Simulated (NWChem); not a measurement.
# One shape, several levels: doublet C4H4O+

We compute a comparison of 3 runs (U-revPBE/def2-SVP, UBHLYP/def2-SVP, USVWN5/def2-SVP) of doublet C4H4O+. 

Program for the calculation: NWChem 7.3.0.

1 further run of the same task is left out (it didn't finish).

**Experimental background.**

Furan is a planar aromatic ring of four carbon atoms and one oxygen, with C₂ᵥ symmetry. The atoms are numbered from oxygen, so that C2 and C5 are the α carbons and C3 and C4 the β carbons.

A compiled substitution structure from microwave spectroscopy has C–O bonds of 1.362 Å, C2–C3 bonds of 1.361 Å, a C3–C4 bond of 1.431 Å and a C–O–C angle of 106.6° [6]. Substitution lengths contain residual vibrational effects and can differ from equilibrium ones by a few thousandths of an ångström. The C3–C4 bond is clearly the longest in the ring, but the 0.001 Å between C–O and C2–C3 does not settle their order at equilibrium. The electric dipole moment is given in a reference work as 0.66 D [5].

The first ionisation energy is listed in reference works as 8.88 eV [2] and 8.883 eV [3], which are the same to within rounding. A compiled O 1s binding energy from X-ray photoelectron spectroscopy is 539.4 ± 0.2 eV [4].

At the carbon K-edge, the static X-ray absorption spectrum of un-pumped furan gas, taken in transmission with an attosecond high-harmonic source, has a double peak at about 285.6 and 286.5 eV [7]. The two peaks are assigned to C 1s → π* transitions of the two inequivalent kinds of carbon [7]. They are excitation energies, to be compared with core-excited states and not with C 1s ionisation energies. Their separation is about 0.9 eV.

Positrons bind to the molecule with an energy of 52 ± 5 meV, derived from the shift of the C–H stretch resonance in the energy-resolved annihilation spectrum of the gas [1].

Sources

[1] "Positron annihilation and binding in aromatic and other ring molecules" (2023, arXiv:2312.02779)
[2] a printed reference work, on atmospheric pressure photoionization in mass spectrometry
[3] a printed reference work, on ionisation energies and formation enthalpies of molecules
[4] a printed reference work, on core-level binding energies of small gas molecules
[5] a printed reference work, on electric dipole moments of carbon-containing molecules
[6] a printed reference work, on microwave structures of aromatic five-membered ring molecules
[7] "Non-Adiabatic Electronic and Vibrational Ring-Opening Dynamics resolved with Attosecond Core-Level Spectroscopy" (2022, arXiv:2209.04330)

The runs below aren't set against these values.

## (1) Starting point

C4H4O+ has 9 atoms, charge +1, and is taken as a doublet. SMILES of the parent species: `c1ccoc1`. The coordinates come from a PBE0-D4/def2-TZVP relaxation. That shape belongs to the parent species and isn't relaxed for this state.

Bond lengths: C1–C2 1.427 Å, C2–C3 1.353 Å, C3–O4 1.351 Å, C1–C5 1.353 Å, O4–C5 1.351 Å, C1–H6 1.078 Å, C2–H7 1.078 Å, C3–H8 1.077 Å, C5–H9 1.077 Å. Some angles: C1–C2–C3 106.0°, C2–C1–C5 106.0°, C2–C3–O4 110.5°, C3–O4–C5 107.0°, C1–C5–O4 110.5°, C1–C2–H7 127.6°, C3–C2–H7 126.5°, C2–C1–H6 127.6°, C5–C1–H6 126.5°, C2–C3–H8 133.4°.

## (2) The energy at U-revPBE/def2-SVP (run 1)

The input, test.xyz:

```xyz
9

C      0.281100     0.977400    -0.084000
C      0.817600    -0.248800    -0.579600
C     -0.000500    -1.224800    -0.122600
O     -1.001000    -0.697400     0.616400
C     -0.817300     0.641100     0.630900
H      0.663600     1.973100    -0.240900
H      1.694300    -0.382300    -1.192800
H     -0.006600    -2.296600    -0.230700
H     -1.542600     1.212000     1.186300
```

The input, run.py:

```python
from ase.io import read
from ase.calculators.nwchem import NWChem

mol = read('test.xyz')

calc = NWChem(
    label='test',
    theory='dft',
    memory='2200 mb',
    basis='def2-SVP',
    basispar='spherical bse',
    charge=1,
    dft={'xc': 'revpbe cpbe96', 'mult': '2', 'grid': 'fine', 'convergence': 'energy 1e-08', 'iterations': '100', 'mulliken': None},
    task='energy',
)
mol.calc = calc

e = mol.get_potential_energy()
print(f"E = {e:.6f} eV")
```

On the command line:

```console
$ export ASE_NWCHEM_COMMAND="nwchem PREFIX.nwi > PREFIX.nwo"
$ python run.py
```

What it wrote:

```text
E = -6244.139714 eV
```

The calculator wrote test.nwi:

```
title "test"

permanent_dir test

scratch_dir test

start test

geometry units angstrom nocenter noautosym noautoz
  C  2.8110000000000002e-01 9.7740000000000005e-01 -8.4000000000000005e-02
  C  8.1759999999999999e-01 -2.4879999999999999e-01 -5.7960000000000000e-01
  C  -5.0000000000000001e-04 -1.2248000000000001e+00 -1.2260000000000000e-01
  O  -1.0009999999999999e+00 -6.9740000000000002e-01 6.1639999999999995e-01
  C  -8.1730000000000003e-01 6.4110000000000000e-01 6.3090000000000002e-01
  H  6.6359999999999997e-01 1.9731000000000001e+00 -2.4090000000000000e-01
  H  1.6942999999999999e+00 -3.8229999999999997e-01 -1.1928000000000001e+00
  H  -6.6000000000000000e-03 -2.2966000000000002e+00 -2.3069999999999999e-01
  H  -1.5426000000000000e+00 1.2120000000000000e+00 1.1862999999999999e+00
end

charge 1

memory 2200 mb

basis spherical bse noprint
   * library def2-SVP
end

dft
  xc revpbe cpbe96
  mult 2
  grid fine
  convergence energy 1e-08
  iterations 100
  mulliken
end

task dft energy
```

test.nwo:

```text
Northwest Computational Chemistry Package (NWChem) 7.3.0
             --------------------------------------------------------

           Job information
           ---------------

    nwchem branch   = 7.3.0
    use scalapack   = T
    input           = test.nwi
    prefix          = test.
    data base       = test/test.db
    status          = startup
    nproc           =        1

           Memory information
           ------------------

    heap     =     72089594 doubles =      550.0 Mbytes
    stack    =     72089599 doubles =      550.0 Mbytes
    global   =    144179200 doubles =     1100.0 Mbytes (distinct from heap & stack)
    total    =    288358393 doubles =     2200.0 Mbytes
    verify   = yes
    hardfail = no

[... 108 lines left out ...]
  convergence criterion.
[... 17 lines left out ...]
          Convergence on gradient requested:  5.00D-04
[... 23 lines left out ...]
          Convergence aids based upon iterative change in
[... 30 lines left out ...]
 1-e energy   =    -609.729868
[... 53 lines left out ...]
         Total DFT energy =     -229.467903928216
[... 2 lines left out ...]
    Exchange-Corr. energy =      -31.396404138084
[... 643 lines left out ...]
                     DFT Final Beta Molecular Orbital Analysis
[... 728 lines left out ...]
 center of mass
 --------------
 x =  -0.32849331 y =  -0.24740009 z =   0.20872931

 moments of inertia (a.u.)
 ------------------
         249.635414567458         -10.682231403172          88.421136338138
         -10.682231403172         192.753579327387         -12.399460614859
          88.421136338138         -12.399460614859         318.941905026676

     Multipole analysis of the density
     ---------------------------------

     L   x y z        total         alpha         beta         nuclear
     -   - - -        -----         -----         ----         -------
     0   0 0 0      1.000000    -18.000000    -17.000000     36.000000

     1   1 0 0      0.036720      5.427927      5.028554    -10.419760
[... 8 lines of this table left out ...]
     2   0 0 2    -18.179760    -28.938994    -26.798623     37.557858

 Task  times  cpu:       29.7s     wall:       29.7s
 Total times  cpu:       29.7s     wall:       29.7s
```

Wall time 31 s (1 thread of Intel Xeon Platinum 8488C (Sapphire Rapids), shared host); peak memory 0.11 GiB.

## (3) A single-point energy at UBHLYP/def2-SVP (run 2)

The input, c4h4o.nw:

```
start c4h4o
memory total 2200 mb
charge 1

geometry units au noautosym nocenter noautoz
 C    0.53120201   1.84701831  -0.15873699
 C    1.54504008  -0.47016386  -1.09528526
 C   -0.00094486  -2.31453656  -0.23168042
 O   -1.89161585  -1.31789500   1.16482718
 C   -1.54447316   1.21150342   1.19222821
 H    1.25402226   3.72861862  -0.45523502
 H    3.20176297  -0.72244230  -2.25406532
 H   -0.01247219  -4.33994502  -0.43595982
 H   -2.91509152   2.29034806   2.24178210
end

basis spherical bse
 * library def2-SVP
end

dft
 xc bhlyp
 mult 2
 grid fine
 convergence energy 1e-08
 maxiter 100
 mulliken
end

task dft energy
```

On the command line:

```console
$ nwchem c4h4o.nw > c4h4o.out
```

What it wrote:

```text
[...]
          Wavefunction type:  spin polarized.
          No. of atoms     :     9
          No. of electrons :    35
[...]
          Charge           :     1
          Spin multiplicity:     2
[...]
          AO basis - number of functions:    90
[...]
              XC Information
              --------------
                        BHLYP Method XC Functional
                     Hartree-Fock (Exact) Exchange  0.500
                        Slater Exchange Functional  0.500 local
                    Becke 1988 Exchange Functional  0.500 non-local
              Lee-Yang-Parr Correlation Functional  1.000
[...]
 d= 0,ls=0.0,diis     1   -229.2972883134 -3.91D+02  5.10D-03  2.17D-01     2.3
[...]
 d= 0,ls=0.0,diis    12   -229.3954084372 -8.44D-10  2.11D-07  6.95D-11    25.6
[...]
         Total DFT energy =     -229.395408437250
      One electron energy =     -621.107217265757
           Coulomb energy =      261.254595499959
    Exchange-Corr. energy =      -31.334430703584
 Nuclear repulsion energy =      161.791644032132
[...]
      Total Density - Mulliken Population Analysis
     ---------------------------------------------
    Atom       Charge   Shell Charges
 -----------   ------   -------------------------------------------------------
    1 C    6     5.99   1.99  0.92  0.30  2.08  0.66  0.04
    2 C    6     5.99   1.99  0.92  0.30  2.08  0.66  0.04
    3 C    6     5.67   1.99  0.96  0.24  1.96  0.45  0.07
    4 O    8     8.24   1.99  1.11  0.65  2.87  1.59  0.02
    5 C    6     5.67   1.99  0.96  0.24  1.96  0.45  0.07
    6 H    1     0.87   0.72  0.12  0.03
    7 H    1     0.87   0.72  0.12  0.03
    8 H    1     0.86   0.72  0.11  0.03
    9 H    1     0.86   0.72  0.11  0.03
[...]
      <S2> =      0.7689 (Exact =     0.7500)
[...]
```

Run time: 26 s. Hardware: 1 thread of Intel Xeon Platinum 8488C (Sapphire Rapids), shared host; peak memory 0.11 GiB.

## (4) A single-point energy at USVWN5/def2-SVP (run 3)

The input, test.nw:

```
start test
title "C4H4O energy"
memory total 2200 mb
charge 1
geometry noautosym nocenter noautoz
C        0.281100       0.977400      -0.084000
C        0.817600      -0.248800      -0.579600
C       -0.000500      -1.224800      -0.122600
O       -1.001000      -0.697400       0.616400
C       -0.817300       0.641100       0.630900
H        0.663600       1.973100      -0.240900
H        1.694300      -0.382300      -1.192800
H       -0.006600      -2.296600      -0.230700
H       -1.542600       1.212000       1.186300
end
basis spherical bse
C library def2-SVP
O library def2-SVP
H library def2-SVP
end
dft
xc slater vwn_5
mult 2
grid fine
convergence energy 1e-08
maxiter 100
mulliken
end
task dft energy
```

On the command line:

```console
$ nwchem test.nw > test.out
```

What it wrote:

```text
[...]
          Wavefunction type:  spin polarized.
          No. of atoms     :     9
          No. of electrons :    35
[...]
          Charge           :     1
          Spin multiplicity:     2
[...]
          AO basis - number of functions:    90
[...]
              XC Information
              --------------
                        Slater Exchange Functional  1.000 local
                      VWN V Correlation Functional  1.000 local
[...]
 d= 0,ls=0.0,diis     1   -227.4565010338 -3.89D+02  8.65D-03  3.63D-01     1.4
[...]
 d= 0,ls=0.0,diis    14   -227.5671995292 -1.44D-11  5.03D-08  2.80D-11    15.2
[...]
         Total DFT energy =     -227.567199529247
      One electron energy =     -621.166717995579
           Coulomb energy =      261.240541803864
    Exchange-Corr. energy =      -29.432678950224
 Nuclear repulsion energy =      161.791655612691
[...]
      Total Density - Mulliken Population Analysis
     ---------------------------------------------
    Atom       Charge   Shell Charges
 -----------   ------   -------------------------------------------------------
    1 C    6     5.99   1.98  0.92  0.32  2.12  0.61  0.03
    2 C    6     5.99   1.98  0.92  0.32  2.12  0.61  0.03
    3 C    6     5.78   1.98  0.95  0.27  2.02  0.48  0.06
    4 O    8     8.10   1.99  1.10  0.65  2.87  1.48  0.02
    5 C    6     5.78   1.98  0.95  0.27  2.02  0.48  0.06
    6 H    1     0.85   0.70  0.13  0.02
    7 H    1     0.85   0.70  0.13  0.02
    8 H    1     0.83   0.70  0.12  0.02
    9 H    1     0.83   0.70  0.12  0.02
[...]
      <S2> =      0.7529 (Exact =     0.7500)
[...]
```

It took 16 s on 1 thread of Intel Xeon Platinum 8488C (Sapphire Rapids), shared host; peak memory 0.11 GiB.

## (5) Overview of the runs

```
run              level  energy (Eh)  HOMO energy (eV)  LUMO energy (eV)   ⟨S²⟩  wall time
  1  U-revPBE/def2-SVP  -229.467904            -13.51            -12.20  0.757       31 s
  2    UBHLYP/def2-SVP  -229.395408            -15.70            -10.00  0.769       26 s
  3    USVWN5/def2-SVP  -227.567200            -13.62            -12.74  0.753       16 s
```

## (6) What came out

```
                                 quantity          value
                      run 3: total energy  -227.56720 Eh
run 3: HOMO energy (highest over α and β)      -13.62 eV
 run 3: LUMO energy (lowest over α and β)      -12.74 eV
                              run 3: ⟨S²⟩          0.753
```

In words: Totals of different functionals can't be ranked against each other. All runs together took 74 s, the longest 31 s.
